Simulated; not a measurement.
# MgBr2: a sublattice displacement scan, part 2 of 2

This session takes MgBr2 and sets out to measure how stiffly every Mg atom is held.

DFT r2SCAN, scalar-relativistic, plane waves, PAW.

## (8) x = 0.175 Å

The COD entry's cell or inner coordinates are ideal or old and differ from later refinements, so a difference from it is no clean test against experiment.

Contents of input.yaml:

```yaml
crystal:
  lattice:
    - [3.8100013907, 0.0, 0.0]
    - [-1.9050006953, 3.2995579928, 0.0]
    - [0.0, 0.0, 6.26]
  atoms:
    - { symbol: Mg, position: [-0.0432160169, -0.0216080085, 0.0162060064] }
    - { symbol: Br, position: [0.3333333333, 0.6666666667, 0.25] }
    - { symbol: Br, position: [0.6666666667, 0.3333333333, 0.75] }
basis:
  ecutwfc: 500
kpoints:
  mp_grid: { grid: [6, 6, 4] }
hamiltonian:
  xc: r2scan
scf:
  occupations: { method: gaussian, width: 0.05 }
output:
  forces: true
  stress: true
  eigenvalues: true
  write_density: true
  write_potential: true
  elf: true
  volumetric_format: npy
```

On the command line:

```console
$ dft run input.yaml --threads 1 --pin off --max-ram 2560MiB --backend cpu --events-out ev --progress --plain --runs-dir out
```

Output:

```text
[... 34 lines left out ...]
SCF 1 converged in 6 iterations: F = -7517.162790 eV  dr2 = 1.13e-8
SCF converged after 6 iterations
Free energy (F): -7517.162790 eV
Harris-Foulkes:  -7517.162790 eV  (|F-HF|=6.20e-9)
Internal energy: -7517.162790 eV  (E = F + TS)
E sigma→0 (E₀):  -7517.162790 eV
Fermi energy:    5.135235 eV
--- Per-component energies (eV) ---
  E_band       = -422.293159
  E_kinetic    = 344.951604
  E_local      = -2334.850930  (includes V_loc(G=0)·N_el)
  E_nonlocal   = 235.813660
  E_hartree    = 826.823621
  E_xc         = -529.919481
  E_vxc        = -269.887991  (∫ρ·V_xc dr)
  E_paw        = -4837.331785  (= ΣΔE_a)
  E_vpaw       = -65.975900  (= ΣTr[D̂ρ^β])
  E_aug_tail   = -0.000002  (compensation charges beyond the density's cutoff)
  E_vtau       = 14.008457  (kinetic-family band-sum trace: ∫τ·v_τ [+ j·A + Jᵃ·Aᵃ] dr)
  E_ewald      = -1222.306881
  E_core_change = -0.342596  (= ΣΔE_core)
  E_smearing   = -0.000000  (= −TS)
  E_closure    = -0.000000  (closes the sum)
  Σ components = -7517.162790   (vs F -7517.162790, Δ=0.00e0)
--- Forces (eV/Å), atoms counted from 1 ---
  atom   1  Mg     0.39075021     0.22559974    -0.73296357
  atom   2  Br    -0.30866959    -0.17821047     0.01015226
  atom   3  Br    -0.08209399    -0.04739699     0.72276531
  max |Σ_I F_I| component: 4.60e-5 eV/Å
--- Stress (GPa, compression-positive) ---
        0.935715       0.454315      -0.643170
        0.454315       0.411117      -0.371334
       -0.643169      -0.371334      -0.928359
  P = ⅓ Tr σ = 0.1395 GPa (1.395 kbar)
--- Band table (eV; the first three rows and the last of 47) ---
  k-point 0: bands = ["-74.7608", "-39.8611", "-39.8604", "-39.8547", "-11.9308", "-11.0139", "-1.0442", "1.7311", "1.8889", "2.4927", "2.5734", "2.7010", "7.5695", "9.2639", "12.1466", "12.2836"]
  k-point 1: bands = ["-74.7608", "-39.8611", "-39.8604", "-39.8547", "-11.8837", "-11.0800", "-0.7021", "1.7240", "1.8752", "1.9127", "2.5466", "2.6789", "8.1691", "9.3289", "12.0308", "12.1657"]
  k-point 2: bands = ["-74.7608", "-39.8611", "-39.8604", "-39.8547", "-11.8278", "-11.1544", "-0.1240", "1.0176", "1.7735", "1.9388", "2.5176", "2.6589", "8.7916", "9.3710", "11.9401", "12.0713"]
  k-point 46: bands = ["-74.7607", "-39.8643", "-39.8612", "-39.8542", "-11.3450", "-10.7346", "-1.2473", "-0.5319", "1.2565", "1.4321", "1.7282", "1.9337", "8.4306", "9.4572", "10.4764", "11.2632"]
```

Run time: 17 s. Hardware: 1 thread of Oxide Virtual Turin-like (Zen 5), shared host; peak memory 0.59 GiB.

The maps below are laid out on this run's own conventional cell (a, b, c = 6.599, 3.810, 6.260 Å).

Density in a lattice plane of the grid's cell (edges 6.60 and 6.26 Å, at 0.500 of the third edge), which holds Mg and Br.

Values in e/Å³, 12 rows by 12 columns:
```
 0.14  0.05  0.04  0.04  0.05  0.28  7.64  2.43  0.22  0.41  0.55  0.38
 0.31  0.06  0.03  0.04  0.06  0.07  0.10  0.13  0.41  1.09  1.02  1.04
 0.42  0.07  0.02  0.04  0.06  0.05  0.04  0.10  0.49  1.08  0.10  1.07
 0.26  0.04  0.02  0.03  0.03  0.03  0.02  0.05  0.29  1.02  1.10  1.02
 0.09  0.03  0.02  0.02  0.02  0.01  0.01  0.02  0.09  0.32  0.52  0.32
 0.04  0.06  0.08  0.05  0.02  0.01  0.01  0.01  0.02  0.05  0.07  0.05
 0.09  0.32  0.52  0.32  0.09  0.02  0.01  0.01  0.02  0.02  0.02  0.03
 0.27  1.03  1.08  1.02  0.29  0.05  0.02  0.03  0.03  0.03  0.02  0.05
 0.42  1.08  0.10  1.08  0.47  0.08  0.04  0.05  0.06  0.04  0.02  0.07
 0.31  1.04  1.01  1.04  0.36  0.09  0.06  0.07  0.06  0.04  0.03  0.06
 0.14  0.38  0.55  0.39  0.17  0.14  1.67  0.55  0.07  0.04  0.03  0.05
 0.08  0.10  0.11  0.09  0.07  0.83 25.28  8.60  0.13  0.10  0.11  0.09
```
Columns run along the first of these edges and rows up along the second, over one cell in 12 and 12 even steps from the bottom left corner. Atoms in the plane (fractional): Mg at (0.52, 0.98), Br at (0.83, 0.75), Br at (0.17, 0.25).

ELF in the same plane.

Ten even steps from ' ' (0.00) to '@' (0.91):
```
::..                ..==----==....**##########++
**--                  ::----....++@@@@@@@@@@@@%%
%%++..                        ==@@@@@@**==**@@@@
%%**::                      --##@@@@**      **@@
%%**::                      --##@@@@**      **@@
%%++..                      ::**%%@@@@##++##@@@@
**::                        ..==##@@@@@@@@@@@@%%
..                            ..--**%%%%@@%%##++
    ::==++==::..                  ..::====--..  
::++##%%@@%%%%**==..                            
##%%@@@@@@@@@@@@##==..                        --
%%@@@@##++##@@@@%%**::                      ..++
@@@@**      **@@@@##--                      ::**
%%@@**      **@@@@##--                      ::**
%%@@%%**==**@@@@@@##--                      ..++
**%%@@@@@@@@@@@@%%==    ....                  --
::++####%%####**==    --====--                ..
  ..::======--::..  ::==::::==::  ..----==--::..
```
Columns run along the first of these edges and rows up along the second, over one cell in 24 and 18 even steps from the bottom left corner. Atoms in the plane (fractional): Mg at (0.52, 0.98), Br at (0.83, 0.75), Br at (0.17, 0.25).

Both are smooth fields of the valence electrons: close to the nuclei they are not physical.

The highest ELF values outside the cores: 0.91 beside Br, off the lines to its neighbours, 1.0 Å from Br; 0.91 in the shell around Br, 0.9 Å from Br.

## (9) At x = 0.125 Å

Edit input.yaml of step 8 so:

```diff
@@ -6,3 +6,3 @@
   atoms:
-    - { symbol: Mg, position: [-0.0432160169, -0.0216080085, 0.0162060064] }
+    - { symbol: Mg, position: [-0.0308685835, -0.0154342918, 0.0115757188] }
     - { symbol: Br, position: [0.3333333333, 0.6666666667, 0.25] }
@@ -21,5 +21 @@
   eigenvalues: true
-  write_density: true
-  write_potential: true
-  elf: true
-  volumetric_format: npy
```

On the command line:

```console
$ dft run input.yaml --threads 1 --pin off --max-ram 2560MiB --backend cpu --events-out ev --progress --plain --runs-dir out
```

Output, cut to the lines that bear on the results:

```text
Warning: RAYON_NUM_THREADS=1 ignored (pool sized by the plan → 1); use --threads N
[...]
[... 4 set-up lines as earlier in the session ...]
[...]
Crystal: 3 atoms, lattice volume = 78.696 Å³
Basis set: ecut = 500 eV, 1973 PW (Γ), exchange–correlation on 120×120×192 points (64 copies of the dense FFT grid, shifted against one another)
Bands: 16, of which v1, the nominal top of the filled ones, is band 12 counted from 1 (11 counted from 0)
[... 2 set-up lines as earlier in the session ...]
k-points: 47 of 144 (time reversal used)
[...]
SCF iter   1: F=—  HF=-7517.163861 eV  |F-HF|=—  |Δ(HF+E_count)|=         —  Δρ=4.68e-3  dr2=2.00e-2  dr2_τ=7.03e-3  ethr=1.77e-3  ⟨swp⟩=6.2  Hψ=4573  notcnv=0
[...]
SCF iter   6: F=-7517.195983 eV  HF=-7517.195983 eV  |F-HF|=5.74e-9  |Δ(HF+E_count)|=   1.77e-7  Δρ=3.73e-6  dr2=1.04e-8  dr2_τ=3.99e-10  ethr=4.17e-10  ⟨swp⟩=6.8  Hψ=3882  notcnv=0
[...]
SCF converged after 6 iterations
Free energy (F): -7517.195983 eV
[...]
E sigma→0 (E₀):  -7517.195983 eV
Fermi energy:    5.093181 eV
[...]
--- Forces (eV/Å), atoms counted from 1 ---
  atom   1  Mg     0.26064209     0.15048178    -0.50911442
  atom   2  Br    -0.18719786    -0.10807873    -0.14206160
  atom   3  Br    -0.07345810    -0.04241105     0.65114287
[...]
--- Stress (GPa, compression-positive) ---
        0.571572       0.229424      -0.324921
        0.229424       0.306657      -0.187593
       -0.324921      -0.187593      -1.083411
  P = ⅓ Tr σ = -0.0684 GPa (-0.684 kbar)
--- Band table (eV; the first three rows and the last of 47) ---
  k-point 0: bands = ["-74.7578", "-39.8575", "-39.8572", "-39.8518", "-11.8708", "-11.0649", "-1.0374", "1.8500", "1.9502", "2.4918", "2.5145", "2.6000", "7.5864", "9.2628", "12.2090", "12.2820"]
[...]
```

Run time: 9.1 s. Hardware: 1 thread of Oxide Virtual Turin-like (Zen 5), shared host; peak memory 0.59 GiB.

## (10) Point x = 0.075 Å

Edit input.yaml of step 9 so:

```diff
@@ -6,3 +6,3 @@
   atoms:
-    - { symbol: Mg, position: [-0.0308685835, -0.0154342918, 0.0115757188] }
+    - { symbol: Mg, position: [-0.0185211501, -0.0092605751, 0.0069454313] }
     - { symbol: Br, position: [0.3333333333, 0.6666666667, 0.25] }
```

On the command line:

```console
$ dft run input.yaml --threads 1 --pin off --max-ram 2560MiB --backend cpu --events-out ev --progress --plain --runs-dir out
```

Output, cut to the lines that bear on the results:

```text
Warning: RAYON_NUM_THREADS=1 ignored (pool sized by the plan → 1); use --threads N
[...]
[... 4 set-up lines as earlier in the session ...]
[...]
Crystal: 3 atoms, lattice volume = 78.696 Å³
Basis set: ecut = 500 eV, 1973 PW (Γ), exchange–correlation on 120×120×192 points (64 copies of the dense FFT grid, shifted against one another)
Bands: 16, of which v1, the nominal top of the filled ones, is band 12 counted from 1 (11 counted from 0)
[... 2 set-up lines as earlier in the session ...]
k-points: 47 of 144 (time reversal used)
[...]
SCF iter   1: F=—  HF=-7517.185078 eV  |F-HF|=—  |Δ(HF+E_count)|=         —  Δρ=4.68e-3  dr2=1.99e-2  dr2_τ=6.94e-3  ethr=1.77e-3  ⟨swp⟩=6.2  Hψ=4567  notcnv=0
[...]
SCF iter   6: F=-7517.217259 eV  HF=-7517.217259 eV  |F-HF|=5.37e-9  |Δ(HF+E_count)|=   1.74e-7  Δρ=3.67e-6  dr2=9.99e-9  dr2_τ=3.79e-10  ethr=4.17e-10  ⟨swp⟩=6.8  Hψ=3894  notcnv=0
[...]
SCF converged after 6 iterations
Free energy (F): -7517.217259 eV
[...]
E sigma→0 (E₀):  -7517.217259 eV
Fermi energy:    5.054303 eV
[...]
--- Forces (eV/Å), atoms counted from 1 ---
  atom   1  Mg     0.14909721     0.08608132    -0.29977674
  atom   2  Br    -0.09480325    -0.05473468    -0.27271777
  atom   3  Br    -0.05430231    -0.03135145     0.57247411
[...]
--- Stress (GPa, compression-positive) ---
        0.333578       0.082021      -0.116192
        0.082021       0.238868      -0.067084
       -0.116193      -0.067084      -1.183389
  P = ⅓ Tr σ = -0.2036 GPa (-2.036 kbar)
--- Band table (eV; the first three rows and the last of 47) ---
  k-point 0: bands = ["-74.7558", "-39.8553", "-39.8552", "-39.8500", "-11.8261", "-11.1036", "-1.0329", "1.9536", "1.9994", "2.4668", "2.4886", "2.5111", "7.5975", "9.2622", "12.2539", "12.2810"]
[...]
```

Run time: 14 s. Hardware: 1 thread of Oxide Virtual Turin-like (Zen 5), shared host; peak memory 0.59 GiB.

## (11) Point x = 0.025 Å

Edit input.yaml of step 10 so:

```diff
@@ -6,3 +6,3 @@
   atoms:
-    - { symbol: Mg, position: [-0.0185211501, -0.0092605751, 0.0069454313] }
+    - { symbol: Mg, position: [-0.0061737167, -0.0030868584, 0.0023151438] }
     - { symbol: Br, position: [0.3333333333, 0.6666666667, 0.25] }
```

On the command line:

```console
$ dft run input.yaml --threads 1 --pin off --max-ram 2560MiB --backend cpu --events-out ev --progress --plain --runs-dir out
```

Output, cut to the lines that bear on the results:

```text
[...]
SCF converged after 6 iterations
Free energy (F): -7517.227643 eV
[...]
E sigma→0 (E₀):  -7517.227643 eV
Fermi energy:    5.048018 eV
[...]
--- Forces (eV/Å), atoms counted from 1 ---
  atom   1  Mg     0.04849400     0.02799802    -0.09898322
  atom   2  Br    -0.02648575    -0.01529156    -0.38584524
  atom   3  Br    -0.02201030    -0.01270765     0.48482309
[...]
--- Stress (GPa, compression-positive) ---
        0.216015       0.009081      -0.012866
        0.009081       0.205529      -0.007428
       -0.012866      -0.007428      -1.232360
  P = ⅓ Tr σ = -0.2703 GPa (-2.703 kbar)
--- Band table (eV; the first three rows and the last of 47) ---
  k-point 0: bands = ["-74.7549", "-39.8542", "-39.8542", "-39.8491", "-11.8018", "-11.1249", "-1.0306", "2.0220", "2.0282", "2.4388", "2.4441", "2.4930", "7.6031", "9.2619", "12.2775", "12.2806"]
[...]
```

Wall time 12 s (1 thread of Oxide Virtual Turin-like (Zen 5), shared host); peak memory 0.59 GiB.

## (12) The scan collected

The scan, with free energies counted from the undisturbed cell:

```csv
x (Å),ΔE (meV/cell),force on the moved atoms (eV/Å),pressure (GPa),gap on the mesh (eV)
-0.200,87.7,0.932,0.3,4.81
-0.100,20.9,0.425,-0.1,5.04
0.000,0.0,0.000,-0.3,5.11
0.025,1.3,-0.103,-0.3,5.11
0.050,5.2,-0.207,-0.2,5.11
0.075,11.7,-0.314,-0.2,5.09
0.125,32.9,-0.540,-0.1,4.99
0.150,48.0,-0.663,0.0,4.93
0.175,66.1,-0.793,0.1,4.87
```

Not run, since symmetry makes them alike: 0.200 repeats -0.200, -0.150 repeats 0.150, 0.100 repeats -0.100, -0.050 repeats 0.050. Energy, pressure and gap are the same there.

## (13) Summary of results

What follows sums up all 2 parts.

```
                                                        quantity       value
force constant along x, from the points at -0.100, 0 and 0.025 Å  4.15 eV/Å²
```

The restoring force grows by 4.15 eV/Å per Å near the site. The undisturbed cell stays the lowest of the sampled points. The gap on the mesh stays between 4.81 and 5.11 eV. Layers here are held mostly by dispersion, which this level lacks, so their spacing and the stiffness across them are unreliable there.
